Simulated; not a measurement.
# Na2MoO4: relaxation and properties, part 3 of 3

The task, for Na2MoO4: find the equilibrium cell and compute bands, density of states and charges.

DFT r2SCAN, scalar-relativistic, plane waves, PAW.

### Step 4. Static run: bands, density of states and charges

Contents of input.yaml:

```yaml
crystal:
  lattice:
    - [0.0, 4.533225546, 4.533225546]
    - [4.533225546, 0.0, 4.533225546]
    - [4.533225546, 4.533225546, 0.0]
  atoms:
    - { symbol: Na, position: [0.625, 0.625, 0.625] }
    - { symbol: Na, position: [0.125, 0.625, 0.625] }
    - { symbol: Na, position: [0.625, 0.625, 0.125] }
    - { symbol: Na, position: [0.625, 0.125, 0.625] }
    - { symbol: Mo, position: [0.0, 0.0, 0.0] }
    - { symbol: Mo, position: [0.25, 0.25, 0.25] }
    - { symbol: O, position: [0.8870690863, 0.8870690863, 0.8870690863] }
    - { symbol: O, position: [0.9112072588, 0.3629309137, 0.3629309137] }
    - { symbol: O, position: [0.8870690863, 0.8870690863, 0.3387927412] }
    - { symbol: O, position: [0.3629309137, 0.9112072588, 0.3629309137] }
    - { symbol: O, position: [0.3387927412, 0.8870690863, 0.8870690863] }
    - { symbol: O, position: [0.3629309137, 0.3629309137, 0.3629309137] }
    - { symbol: O, position: [0.8870690863, 0.3387927412, 0.8870690863] }
    - { symbol: O, position: [0.3629309137, 0.3629309137, 0.9112072588] }
basis:
  ecutwfc: 500
kpoints:
  mp_grid: { grid: [4, 4, 4] }
  band_path:
    path:
      - [[0.0, 0.0, 0.0], [0.5, 0.0, 0.5], [0.625, 0.25, 0.625]]
      - [[0.375, 0.375, 0.75], [0.0, 0.0, 0.0], [0.5, 0.5, 0.5], [0.5, 0.25, 0.75], [0.5, 0.0, 0.5]]
    npoints: 10
hamiltonian:
  xc: r2scan
scf:
  occupations: { method: gaussian, width: 0.02 }
  n_extra_bands: 35
output:
  forces: true
  stress: true
  eigenvalues: true
  populations: true
  dos: { projected: true, de: 0.02, nscf_kmesh: { grid: [6, 6, 6] } }
  bader: false
  write_density: true
  write_potential: true
  elf: true
  volumetric_format: npy
```

Run with:

```sh
$ dft run input.yaml --threads 4 --pin off --max-ram 10240MiB --backend cpu --events-out ev --progress --plain --runs-dir out
```

The program printed:

```text
Warning: RAYON_NUM_THREADS=4 ignored (pool sized by the plan → 4); use --threads N
scf.n_extra_bands = 35 over 56 filled bands (N_el = 112.0): the run solves 91 bands
Engine: dft, aarch64-unknown-linux-gnu
Pseudopotentials: kind: paw
Pseudopotential: Na, paw, valence charge 9, recommended cutoff 500 eV (meta_gga), Na.paw
Pseudopotential: Mo, paw, valence charge 14, recommended cutoff 500 eV (meta_gga), Mo.paw
Pseudopotential: O, paw, valence charge 6, recommended cutoff 500 eV (meta_gga), O.paw
Functional definition: r2SCAN
  parameter k0 = 0.174
  parameter k1 = 0.065
  parameter a1 = 4.9479
  exchange = r2scan_x(k0 = k0, k1 = k1, a1 = a1)
  correlation = r2scan_c
Crystal: 14 atoms, lattice volume = 186.317 Å³
Basis set: ecut = 500 eV, 4693 PW (Γ), exchange–correlation on 192×192×192 points (64 copies of the dense FFT grid, shifted against one another)
Bands: 91, of which v1, the nominal top of the filled ones, is band 56 counted from 1 (55 counted from 0)
Symmetry: 48 space group operations
Space group: Fd-3m (ITA 227), of the structure as read, at distance tolerance 5.7e-5 Å
k-points: 8 of 64
Non-local potential: Na, projectors of the file, l = 0: 3, l = 1: 2, l = 2: 1
Non-local potential: Mo, projectors of the file, l = 0: 3, l = 1: 2, l = 2: 2, l = 3: 1
Non-local potential: O, projectors of the file, l = 0: 2, l = 1: 2, l = 2: 1
PAW form: soft (Blöchl's): semilocal exchange-correlation on the pseudo side does not see the compensation charge
PAW frozen core: Na, regenerated for the run's functional (the file was generated under x = pbe(κ = 0.804, μ = 0.2195149727645171), c = pbe(β = 0.06672455060314922))
PAW frozen core: Mo, regenerated for the run's functional (the file was generated under x = pbe(κ = 0.804, μ = 0.2195149727645171), c = pbe(β = 0.06672455060314922))
PAW frozen core: O, regenerated for the run's functional (the file was generated under x = pbe(κ = 0.804, μ = 0.2195149727645171), c = pbe(β = 0.06672455060314922))
PAW one-centre angular grid: Na, 302 points (default); XC on 339 of its mesh's 2595 points in the sphere
PAW one-centre angular grid: Mo, 590 points (default); XC on 160 Gauss nodes
PAW one-centre angular grid: O, 302 points (default); XC on 160 Gauss nodes
Initial density: superposition of atomic densities (neutral atoms: chi_scale 0, normalization atom), corrected by the library's trained network
Initial wavefunctions: pseudopotential atomic-orbital guess
Functional: x = r2scan, c = r2scan; τ floored in thin density (d = 2e-4 eV/Å³)
SCF iter   1: F=—  HF=-20448.813176 eV  |F-HF|=—  |Δ(HF+E_count)|=         —  Δρ=1.38e-2  dr2=4.96e-1  dr2_τ=7.15e-1  ethr=1.77e-3  ⟨swp⟩=6.0  Hψ=3137  notcnv=0  defer=54
preconditioner: auto → Resta (q_TF=auto, 2.506 Å⁻¹)  ε∞=2.3  [insulator: Δε(μ)=5.127 eV  Ē_g=22.135 eV  σ=0.020 eV  W_gap=1.00  n_scr=58 (ndim 8)  ℏωp=25.5 eV  f_vac=0.048  D(μ)=0.00/eV (n_scr^D=0)  ε∞_Penn≈2.3]
SCF iter   2: F=—  HF=-20448.902161 eV  |F-HF|=—  |Δ(HF+E_count)|=   8.90e-2  Δρ=1.04e-2  dr2=2.05e-1  dr2_τ=5.96e-2  ethr=4.43e-4  ⟨swp⟩=2.8  Hψ=1246  notcnv=0  defer=248
SCF iter   3: F=—  HF=-20448.868937 eV  |F-HF|=—  |Δ(HF+E_count)|=   3.32e-2  Δρ=3.00e-3  dr2=7.87e-3  dr2_τ=1.08e-3  ethr=1.83e-4  ⟨swp⟩=2.0  Hψ=702  notcnv=0  defer=248
SCF iter   4: F=—  HF=-20448.868044 eV  |F-HF|=—  |Δ(HF+E_count)|=   8.93e-4  Δρ=7.69e-4  dr2=4.96e-4  dr2_τ=7.52e-5  ethr=7.03e-6  ⟨swp⟩=2.0  Hψ=864  notcnv=0  defer=248
SCF iter   5: F=—  HF=-20448.868109 eV  |F-HF|=—  |Δ(HF+E_count)|=   6.55e-5  Δρ=9.81e-5  dr2=1.17e-5  dr2_τ=3.18e-6  ethr=4.43e-7  ⟨swp⟩=2.8  Hψ=928  notcnv=0  defer=248
SCF iter   6: F=—  HF=-20448.867901 eV  |F-HF|=—  |Δ(HF+E_count)|=   2.09e-4  Δρ=2.47e-5  dr2=6.02e-7  dr2_τ=1.58e-7  ethr=1.05e-8  ⟨swp⟩=3.0  Hψ=937  notcnv=0  defer=248
SCF iter   7: F=-20448.867901 eV  HF=-20448.867901 eV  |F-HF|=3.55e-8  |Δ(HF+E_count)|=   5.60e-7  Δρ=6.70e-6  dr2=4.90e-8  dr2_τ=8.88e-9  ethr=8.93e-11  ⟨swp⟩=16.5  Hψ=5677  notcnv=0
SCF 1 converged in 7 iterations: F = -20448.867901 eV  dr2 = 4.90e-8
NSCF: frozen V_eff on 62 k-points
NSCF: frozen V_eff on 16 k-points
SCF converged after 7 iterations
Free energy (F): -20448.867901 eV
Harris-Foulkes:  -20448.867901 eV  (|F-HF|=3.55e-8)
Internal energy: -20448.867901 eV  (E = F + TS)
E sigma→0 (E₀):  -20448.867901 eV
Fermi energy:    6.313928 eV
--- Per-component energies (eV) ---
  E_band       = -1494.681348
  E_kinetic    = 2766.847092
  E_local      = -10410.435532  (includes V_loc(G=0)·N_el)
  E_nonlocal   = 1123.090892
  E_hartree    = 3642.801924
  E_xc         = -1089.871455
  E_vxc        = -1579.651308  (∫ρ·V_xc dr)
  E_paw        = -8781.287734  (= ΣΔE_a)
  E_vpaw       = -790.549060  (= ΣTr[D̂ρ^β])
  E_aug_tail   = 0.007868  (compensation charges beyond the density's cutoff)
  E_vtau       = 110.395882  (kinetic-family band-sum trace: ∫τ·v_τ [+ j·A + Jᵃ·Aᵃ] dr)
  E_ewald      = -7699.217951
  E_core_change = -0.803004  (= ΣΔE_core)
  E_smearing   = -0.000000  (= −TS)
  E_closure    = 0.000000  (closes the sum)
  Σ components = -20448.867901   (vs F -20448.867901, Δ=0.00e0)
--- Forces (eV/Å), atoms counted from 1 ---
  atom   1  Na     0.00000000     0.00000000     0.00000000
  atom   2  Na     0.00000000    -0.00000000    -0.00000000
  atom   3  Na     0.00000000    -0.00000000    -0.00000000
  atom   4  Na     0.00000000    -0.00000000    -0.00000000
  atom   5  Mo     0.00000000    -0.00000000     0.00000000
  atom   6  Mo    -0.00000000    -0.00000000     0.00000000
  atom   7  O     -0.00009014    -0.00009014    -0.00009014
  atom   8  O      0.00009014    -0.00009014    -0.00009014
  atom   9  O      0.00009014     0.00009014    -0.00009014
  atom  10  O     -0.00009014     0.00009014    -0.00009014
  atom  11  O     -0.00009014     0.00009014     0.00009014
  atom  12  O      0.00009014     0.00009014     0.00009014
  atom  13  O      0.00009014    -0.00009014     0.00009014
  atom  14  O     -0.00009014    -0.00009014     0.00009014
  max |Σ_I F_I| component: 6.91e-18 eV/Å
--- Stress (GPa, compression-positive) ---
        0.014654       0.000000       0.000000
       -0.000000       0.014654       0.000000
        0.000000      -0.000000       0.014654
  P = ⅓ Tr σ = 0.0147 GPa (0.147 kbar)
--- Band table (eV; the first three rows and the last of 8) ---
  k-point 0: bands = ["-58.2486", "-58.2472", "-46.5441", "-46.5344", "-46.5344", "-46.5344", "-31.8160", "-31.8160", "-31.8160", "-31.8086", "-31.8086", "-31.8086", "-17.1575", "-17.0537", "-17.0537", "-17.0537", "-16.9615", "-16.9615", "-16.9516", "-16.9516", "-16.9516", "-16.9135", "-16.9135", "-16.9135", "-13.2240", "-12.6800", "-12.5083", "-12.5083", "-12.5083", "-12.4535", "-12.4535", "-12.4535", "0.2925", "0.2925", "0.4080", "0.4080", "0.4080", "0.9018", "0.9018", "0.9018", "1.4556", "1.6161", "1.6161", "1.8335", "2.1460", "2.1460", "2.1460", "3.4507", "3.4507", "3.4507", "3.8423", "3.8423", "3.8423", "3.8821", "3.8821", "3.8821", "8.7586", "8.7586", "9.0380", "9.0380", "10.0554", "10.4607", "10.4607", "10.4607", "11.5654", "11.5654", "11.5654", "14.4919", "14.6757", "14.9960", "14.9960", "14.9960", "17.2317", "17.2317", "17.2317", "17.7909", "17.7909", "17.7909", "18.3378", "18.3378", "18.4455", "18.4455", "19.3562", "20.0052", "23.0452", "23.0452", "23.0452", "23.2948", "23.2948", "23.2948", "23.9372"]
  k-point 1: bands = ["-58.2484", "-58.2474", "-46.5431", "-46.5355", "-46.5344", "-46.5344", "-31.8167", "-31.8167", "-31.8164", "-31.8083", "-31.8080", "-31.8080", "-17.1414", "-17.0510", "-17.0434", "-17.0434", "-16.9739", "-16.9613", "-16.9613", "-16.9528", "-16.9528", "-16.9227", "-16.9227", "-16.9135", "-13.1354", "-12.7385", "-12.5701", "-12.5055", "-12.5055", "-12.4572", "-12.4572", "-12.4239", "0.2679", "0.3394", "0.3394", "0.4302", "0.4302", "0.6852", "0.8975", "0.8975", "1.4737", "1.4737", "1.7100", "1.9872", "2.3240", "2.3240", "2.4329", "3.4125", "3.4125", "3.4933", "3.5501", "3.7389", "3.7389", "3.8343", "3.8504", "3.8504", "8.7985", "8.7985", "9.0606", "9.0606", "10.1823", "10.4774", "10.4774", "10.7581", "11.0081", "11.5130", "11.5130", "13.9347", "14.6038", "15.3757", "15.3757", "15.8437", "16.6051", "16.9882", "16.9882", "17.4905", "17.4905", "18.1433", "18.3964", "18.3964", "19.0467", "19.0467", "19.4567", "20.7445", "22.2612", "22.2612", "22.4547", "23.2862", "23.2862", "23.4401", "23.6174"]
  k-point 2: bands = ["-58.2483", "-58.2476", "-46.5417", "-46.5369", "-46.5344", "-46.5344", "-31.8173", "-31.8173", "-31.8167", "-31.8080", "-31.8074", "-31.8074", "-17.1221", "-17.0402", "-17.0309", "-17.0309", "-17.0076", "-16.9606", "-16.9606", "-16.9561", "-16.9561", "-16.9326", "-16.9326", "-16.9135", "-12.9922", "-12.8386", "-12.6369", "-12.5021", "-12.5021", "-12.4612", "-12.4612", "-12.4021", "0.0951", "0.3458", "0.3458", "0.5089", "0.5089", "0.6230", "0.9299", "0.9299", "1.2790", "1.2790", "1.9983", "2.0293", "2.5781", "2.5781", "2.8962", "3.0517", "3.2434", "3.2434", "3.5532", "3.7035", "3.7035", "3.7691", "3.8064", "3.8064", "8.8426", "8.8426", "9.0792", "9.0792", "10.0274", "10.4943", "10.4943", "10.5116", "11.4603", "11.4603", "12.0149", "12.6938", "14.6038", "15.9603", "16.0784", "16.0784", "16.3958", "16.3958", "16.7313", "17.4187", "17.4187", "18.3744", "18.3744", "18.8621", "19.5891", "19.5891", "19.6488", "20.2888", "21.6953", "21.6953", "22.6858", "23.2196", "23.2196", "23.3395", "23.6245"]
  k-point 7: bands = ["-58.2479", "-58.2479", "-46.5393", "-46.5393", "-46.5344", "-46.5344", "-31.8185", "-31.8185", "-31.8123", "-31.8123", "-31.8062", "-31.8062", "-17.0838", "-17.0838", "-17.0128", "-17.0128", "-16.9928", "-16.9928", "-16.9639", "-16.9639", "-16.9414", "-16.9414", "-16.9281", "-16.9281", "-12.8909", "-12.8909", "-12.5961", "-12.5961", "-12.4774", "-12.4774", "-12.4351", "-12.4351", "0.0695", "0.0695", "0.5496", "0.5496", "0.7832", "0.7832", "0.9265", "0.9265", "0.9552", "0.9552", "2.1930", "2.1930", "2.6841", "2.6841", "2.9612", "2.9612", "3.4245", "3.4245", "3.5020", "3.5020", "3.6574", "3.6574", "3.6797", "3.6797", "8.8784", "8.8784", "9.0420", "9.0420", "10.1286", "10.1286", "10.7084", "10.7084", "11.1457", "11.1457", "13.2253", "13.2253", "13.7571", "13.7571", "16.4395", "16.4395", "16.6111", "16.6111", "17.6391", "17.6391", "18.2642", "18.2642", "18.9736", "18.9736", "19.6527", "19.6527", "19.8293", "19.8293", "21.0783", "21.0783", "22.0664", "22.0664", "22.8274", "22.8274", "23.1019"]
--- Löwdin populations: 14 sites ---
  site symbol       q [e]
     0     Na      8.2390
     1     Na      8.2390
     2     Na      8.2390
     3     Na      8.2390
     4     Mo     12.3052
     5     Mo     12.3052
     6      O      6.7397
     7      O      6.7397
     8      O      6.7397
     9      O      6.7397
    10      O      6.7397
    11      O      6.7397
    12      O      6.7397
    13      O      6.7397
  spilling = 0.004606 (of n_electrons = 112.000000)
```

It took 20 s on 4 threads of Arm Neoverse V2, shared host; peak memory 1.4 GiB.

Per atom:

| atom | Löwdin electrons |
| --- | --- |
| Na1 | 8.24 |
| Na2 | 8.24 |
| Na3 | 8.24 |
| Na4 | 8.24 |
| Mo5 | 12.31 |
| Mo6 | 12.31 |
| O7 | 6.74 |
| O8 | 6.74 |
| O9 | 6.74 |
| O10 | 6.74 |
| O11 | 6.74 |
| O12 | 6.74 |
| O13 | 6.74 |
| O14 | 6.74 |

The Löwdin counts miss 0.52 of the 112 electrons, which the atomic orbitals do not span, so they are no charges.

From bands.tsv, the levels nearest the gap at the path's corners, in eV from the valence-band top:

```
point  band 53  band 54  band 55  band 56  band 57  band 58  band 59  band 60
    Γ    -0.04     0.00     0.00     0.00     4.88     4.88     5.16     5.16
    X    -0.30    -0.30    -0.06    -0.06     4.96     4.96     5.22     5.22
    U    -0.29    -0.26    -0.18    -0.08     4.97     5.01     5.12     5.21
    K    -0.29    -0.26    -0.18    -0.08     4.97     5.01     5.12     5.21
    Γ    -0.04     0.00     0.00     0.00     4.88     4.88     5.16     5.16
    L    -0.18    -0.11    -0.08    -0.08     4.96     4.96     5.20     5.20
    W    -0.23    -0.23    -0.20    -0.20     5.00     5.00     5.16     5.16
    X    -0.30    -0.30    -0.06    -0.06     4.96     4.96     5.22     5.22
```

Highest filled and lowest empty level along the path:

```
distance (1/Å)  highest filled (eV)  lowest empty (eV)
          0.00                 0.00               4.88
          0.28                -0.03               4.87
          0.55                -0.06               4.90
          0.74                -0.06               4.96
          0.84                -0.07               4.96
          0.94                -0.08               4.97
          1.16                -0.10               4.98
          1.45                -0.02               4.89
          1.73                 0.00               4.88
          1.97                -0.03               4.92
          2.21                -0.07               4.96
          2.42                -0.08               4.96
          2.62                -0.14               4.97
          2.80                -0.19               5.00
          2.94                -0.11               4.97
          3.08                -0.06               4.96
```

Counts of states by energy window (eV from the valence-band top), total and by projection:

```
from  to  total  Mo 4d   O 2p
  -3  -2   6.48   2.22   4.04
  -2  -1   9.08   0.05   8.41
  -1   0  18.37   0.09  17.84
   0   1   0.11   0.00   0.10
   1   2   0.00   0.00   0.00
   2   3   0.00   0.00   0.00
   3   4   0.00   0.00   0.00
   4   5   2.73   1.52   0.96
   5   6   5.27   2.97   2.05
   6   7   7.91   3.95   2.43
   7   8   5.01   2.35   1.45
   8   9   1.08   0.07   0.09
   9  10   1.64   0.04   0.19
```

Below -3 eV lie 78 or so more states.

Density in a lattice plane of the grid's cell (edges 6.41 and 6.41 Å, at 0.363 of the third edge), which holds O.

Ten even steps from '0' (0.03 e/Å³) to '9' (7.17 e/Å³):
```
000000268741000000135420
000000148972000000137962
100000013663100000015884
100000000121000000001343
000000000000000000000011
000000000000000000000000
000000000000000000000000
000000000000000000000000
000000000000000000000000
000000011000000000001100
000000234210000000013431
100000269741000000015884
310000148972000000003898
421222124663100000001366
211244311221000000000012
000135421000000000000000
000013321000000000000000
000001111000000000000000
000000111000000000000000
000000244210000000011100
```
Columns run along the first of these edges and rows up along the second, over one cell in 24 and 20 even steps from the bottom left corner. Atoms in the plane (fractional): O at (0.91, 0.36), O at (0.36, 0.36), O at (0.36, 0.91).

ELF in the same plane.

Values, 12 rows by 12 columns:
```
0.71 0.06 0.29 0.81 0.42 0.68 0.72 0.07 0.23 0.80 0.66 0.76
0.83 0.34 0.03 0.56 0.84 0.80 0.81 0.29 0.02 0.61 0.80 0.66
0.79 0.42 0.02 0.04 0.52 0.75 0.72 0.30 0.01 0.08 0.61 0.80
0.39 0.11 0.01 0.01 0.01 0.08 0.12 0.05 0.01 0.01 0.02 0.23
0.02 0.02 0.12 0.33 0.23 0.02 0.01 0.01 0.05 0.30 0.29 0.07
0.29 0.07 0.49 0.78 0.81 0.57 0.05 0.01 0.12 0.72 0.81 0.72
0.75 0.14 0.32 0.80 0.64 0.84 0.57 0.02 0.08 0.75 0.80 0.68
0.76 0.27 0.30 0.46 0.59 0.64 0.81 0.23 0.01 0.52 0.84 0.42
0.79 0.31 0.74 0.59 0.46 0.80 0.78 0.33 0.01 0.04 0.56 0.81
0.51 0.17 0.53 0.74 0.30 0.32 0.49 0.12 0.01 0.02 0.03 0.29
0.04 0.07 0.17 0.31 0.27 0.14 0.07 0.02 0.11 0.42 0.34 0.06
0.14 0.04 0.51 0.79 0.76 0.75 0.29 0.02 0.39 0.79 0.83 0.71
```
Columns run along the first of these edges and rows up along the second, over one cell in 12 and 12 even steps from the bottom left corner. Atoms in the plane (fractional): O at (0.91, 0.36), O at (0.36, 0.36), O at (0.36, 0.91).

Both are smooth fields of the valence electrons: close to the nuclei they are not physical.

Outside the cores ELF peaks at 0.85 in the shell around O, 0.6 Å from O; 0.85 beside O, off the lines to its neighbours, 0.6 Å from O.

### Step 5. Summary of results

This closing draws on all 3 parts. Changes of volume or cell count from the first structure of part 1.

| quantity | value |
| --- | --- |
| relaxed cell (conventional) | a = 9.066 Å, b = 9.066 Å, c = 9.066 Å, α = 90.00°, β = 90.00°, γ = 90.00° |
| space group (0.01 Å) | Fd-3m (No. 227) |
| volume | 13.31 Å³/atom |
| formation energy (elements from runs with the same settings, not shown) | -2.24 eV/atom |
| gap | 4.86 eV, indirect on the path |

What this shows: Relaxation lowered the volume by 1.4 %. The start is a reported cell, which holds thermal expansion that this zero-temperature run lacks. The gap is 4.86 eV, with the valence top at Γ and the conduction bottom between Γ and X on the path. Of the projected weight, the top eV of the valence band is O 2p (98 %), and the lowest eV of the conduction band Mo 4d (58 %) and O 2p (39 %).

These are semilocal Kohn-Sham gaps, which aren't the measured quantity. Such gaps usually fall short of the measured ones.
